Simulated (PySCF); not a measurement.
**HS (SMILES [SH]): UPBE/6-31G(d) (spherical functions)**

What is the energy change on altering one bond length of HS at UPBE/6-31G* (spherical functions)? Input form: a Python script.

Program for the calculation: PySCF 2.14.0.

11 further runs of the same task are left out: 11 set aside as unsound or not needed.

**What is known from experiment.**

HS is a diatomic radical with a single S–H σ bond and an unpaired electron in a π orbital that is essentially a sulfur 3p lone-pair orbital. All values here are taken from reference works.

The ground-state bond length is 1.341 Å [9], in line with the usual equilibrium distance. The harmonic frequency of the same state is 2697.0 cm⁻¹ [9]; this is an older value, and later measurements run from about the same figure to some 15 cm⁻¹ above it. The bond dissociation energy D₀ is given as 3.53 eV [8], which is low against the usual value of about 3.6 eV. As a D₀, it is smaller than the well depth of a calculated potential curve by the zero-point energy, about 0.17 eV.

The bond is only weakly polar, with a dipole moment of 0.758 D [7].

Removing an electron from the π shell takes 10.4219 ± 0.0004 eV [4]. Adding one fills that shell and gives closed-shell HS⁻; the electron affinity is listed as 2.319 ± 0.01 eV [5] and as 2.314 eV [6], a difference that lies within the uncertainty of the first.

For the gas-phase enthalpy of formation, the values are 143.0 ± 0.8 kJ/mol at 298 K [3], 138.5 ± 8 kJ/mol at 298 K [2] and 145 ± 20 kJ/mol [1]. They span 6.5 kJ/mol and agree within their uncertainties, the first being much the most tightly bounded.

Sources

[1] a printed reference work, on thermochemical and electrochemical data tables
[2] a printed reference work, on heats of formation of free radicals
[3] a printed reference work, on enthalpies of formation of free radicals
[4] a printed reference work, on ionisation energies of gas-phase atoms and small molecules
[5] a printed reference work, on electron affinities from negative-ion charge transfer reactions
[6] a printed reference work, on electron affinities and ionization of atoms and molecules
[7] a printed reference work, on electric dipole moments of small molecules
[8] a printed reference work, on spectroscopic constants of diatomic molecules
[9] a printed reference work, on ab initio calculations of small molecule properties

This is context; the session makes no direct comparison.

## (1) Starting point

The species is HS (2 atoms), meant as a doublet with charge 0. SMILES: `[SH]`. Geometry: relaxed at GFN2-xTB.

Bond lengths: S1–H2 1.330 Å.

## (2) A single-point energy at UPBE/6-31G(d) (spherical functions)

File job.py:

```python
from pyscf import gto, dft

mol = gto.M(
    atom='''
S    0.568010  -0.185670   0.292090
H   -0.568010   0.185670  -0.292090
''',
    verbose=4,
    max_memory=1860,
    charge=0,
    spin=1,
    basis='6-31g*',
)

mf = dft.UKS(mol)
mf.xc = 'pbe'
mf.conv_tol = 1e-10
mf.grids.level = 5
mf.kernel()
if not mf.converged:
    mf = mf.newton().run(mf.mo_coeff, mf.mo_occ)

energy = mf.e_tot
print(f'total energy: {energy:.8f} hartree')
```

Run with:

```sh
$ OMP_NUM_THREADS=1 python job.py
```

Standard output:

```text
PySCF version 2.14.0

[INPUT] num. atoms = 2
[INPUT] num. electrons = 17
[INPUT] charge = 0
[INPUT] spin (= nelec alpha-beta = 2S) = 1
[INPUT] symmetry False subgroup None
[INPUT] Mole.unit = angstrom
[INPUT] Symbol           X                Y                Z      unit          X                Y                Z       unit  Magmom
[INPUT]  1 S      0.568010000000  -0.185670000000   0.292090000000 AA    1.073383336014  -0.350865449548   0.551970103724 Bohr   0.0
[INPUT]  2 H     -0.568010000000   0.185670000000  -0.292090000000 AA   -1.073383336014   0.350865449548  -0.551970103724 Bohr   0.0

nuclear repulsion = 6.36460058197775
number of shells = 10
number of NR pGTOs = 55
number of NR cGTOs = 20
basis = 6-31g*
ecp = {}

******** <class 'pyscf.dft.uks.UKS'> ********
method = UKS
initial guess = minao
damping factor = 0
level_shift factor = 0
DIIS = <class 'pyscf.scf.diis.CDIIS'>
diis_start_cycle = 1
diis_space = 8
diis_damp = 0
SCF conv_tol = 1e-10
SCF conv_tol_grad = None
SCF max_cycles = 50
direct_scf = True
direct_scf_tol = 1e-13
number electrons alpha = 9  beta = 8
XC library pyscf.dft.libxc version 7.0.0
    S. Lehtola, C. Steigemann, M. J.T. Oliveira, and M. A.L. Marques.,  SoftwareX 7, 1–5 (2018)
XC functionals = pbe
    J. P. Perdew, K. Burke, and M. Ernzerhof.,  Phys. Rev. Lett. 77, 3865 (1996)
    J. P. Perdew, K. Burke, and M. Ernzerhof.,  Phys. Rev. Lett. 78, 1396 (1997)
    J. P. Perdew, K. Burke, and M. Ernzerhof.,  Phys. Rev. Lett. 77, 3865 (1996)
    J. P. Perdew, K. Burke, and M. Ernzerhof.,  Phys. Rev. Lett. 78, 1396 (1997)
radial grids:
    Treutler-Ahlrichs [JCP 102, 346 (1995); DOI:10.1063/1.469408] (M4) radial grids

becke partition: Becke, JCP 88, 2547 (1988); DOI:10.1063/1.454033
pruning grids: <function nwchem_prune>
grids dens level: 5
symmetrized grids: False
atomic radii adjust function: <function treutler_atomic_radii_adjust>
small_rho_cutoff = 0
Set gradient conv threshold to 1e-05
tot grids = 66592
init E= -398.494304566358
[... the frontier-level lines of each cycle are left out ...]


cycle= 1 E= -398.533160583506  delta_E= -0.0389  |g|= 0.0836  |ddm|= 0.984
cycle= 2 E= -398.534079240964  delta_E= -0.000919  |g|= 0.0809  |ddm|= 0.291
cycle= 3 E= -398.539116045194  delta_E= -0.00504  |g|= 0.00676  |ddm|= 0.159
cycle= 4 E= -398.539150358904  delta_E= -3.43e-05  |g|= 0.00148  |ddm|= 0.012
cycle= 5 E= -398.539151754202  delta_E= -1.4e-06  |g|= 0.000576  |ddm|= 0.00289
cycle= 6 E= -398.539151997714  delta_E= -2.44e-07  |g|= 3.23e-05  |ddm|= 0.00087
cycle= 7 E= -398.53915199919  delta_E= -1.48e-09  |g|= 5.65e-06  |ddm|= 8.64e-05
cycle= 8 E= -398.539151999229  delta_E= -3.92e-11  |g|= 1.03e-06  |ddm|= 1.46e-05
Extra cycle  E= -398.539151999231  delta_E= -2.05e-12  |g|= 4.04e-07  |ddm|= 3.57e-06
converged SCF energy = -398.539151999231  <S^2> = 0.7522171  2S+1 = 2.0022159
total energy: -398.53915200 hartree
```

Wall time 1.8 s (1 thread of Arm Neoverse V1, shared host); peak memory 0.18 GiB.

## (3) The distorted shape at the same level

File job.py:

```python
from pyscf import gto, dft

system = gto.M(
    atom=[
    ('S', (1.136061, -0.371353, 0.584201)),
    ('H', (-0.568010, 0.185670, -0.292090)),
],
    max_memory=1860,
    verbose=3,
    spin=1,
    basis='6-31g*',
    charge=0,
)

mf = dft.UKS(system)
mf.xc = 'pbe'
mf.grids.level = 5
mf.conv_tol = 1e-10
mf.kernel()
if not mf.converged:
    mf = mf.newton().run(mf.mo_coeff, mf.mo_occ)

e_tot = mf.e_tot
print('E = %.10f Eh' % e_tot)
```

Run with:

```sh
$ OMP_NUM_THREADS=1 python job.py
```

Standard output:

```text
converged SCF energy = -398.471442203343  <S^2> = 0.76509869  2S+1 = 2.0150421
E = -398.4714422033 Eh
```

It took 2 s on 1 thread of Arm Neoverse V1, shared host; peak memory 0.18 GiB.

## (4) Results

Level: UPBE/6-31G* (spherical functions).

```
                                                         quantity          value
                                        first shape: total energy  -398.53915 Eh
                                       first shape: dipole moment         1.11 D
                  first shape: HOMO energy (highest over α and β)       -5.99 eV
                   first shape: LUMO energy (lowest over α and β)       -5.69 eV
                                                first shape: ⟨S²⟩          0.752
                                    distorted shape: total energy  -398.47144 Eh
                                   distorted shape: dipole moment         0.76 D
              distorted shape: HOMO energy (highest over α and β)       -5.98 eV
               distorted shape: LUMO energy (lowest over α and β)       -5.67 eV
                                            distorted shape: ⟨S²⟩          0.765
energy change with the S1–H2 bond stretched from 1.330 to 1.995 Å       1.842 eV
```

What this shows: With the S1–H2 bond stretched from 1.330 to 1.995 Å the energy rises by 1.84 eV (42 kcal/mol). The first shape isn't relaxed at this level, so the change isn't measured from a minimum.
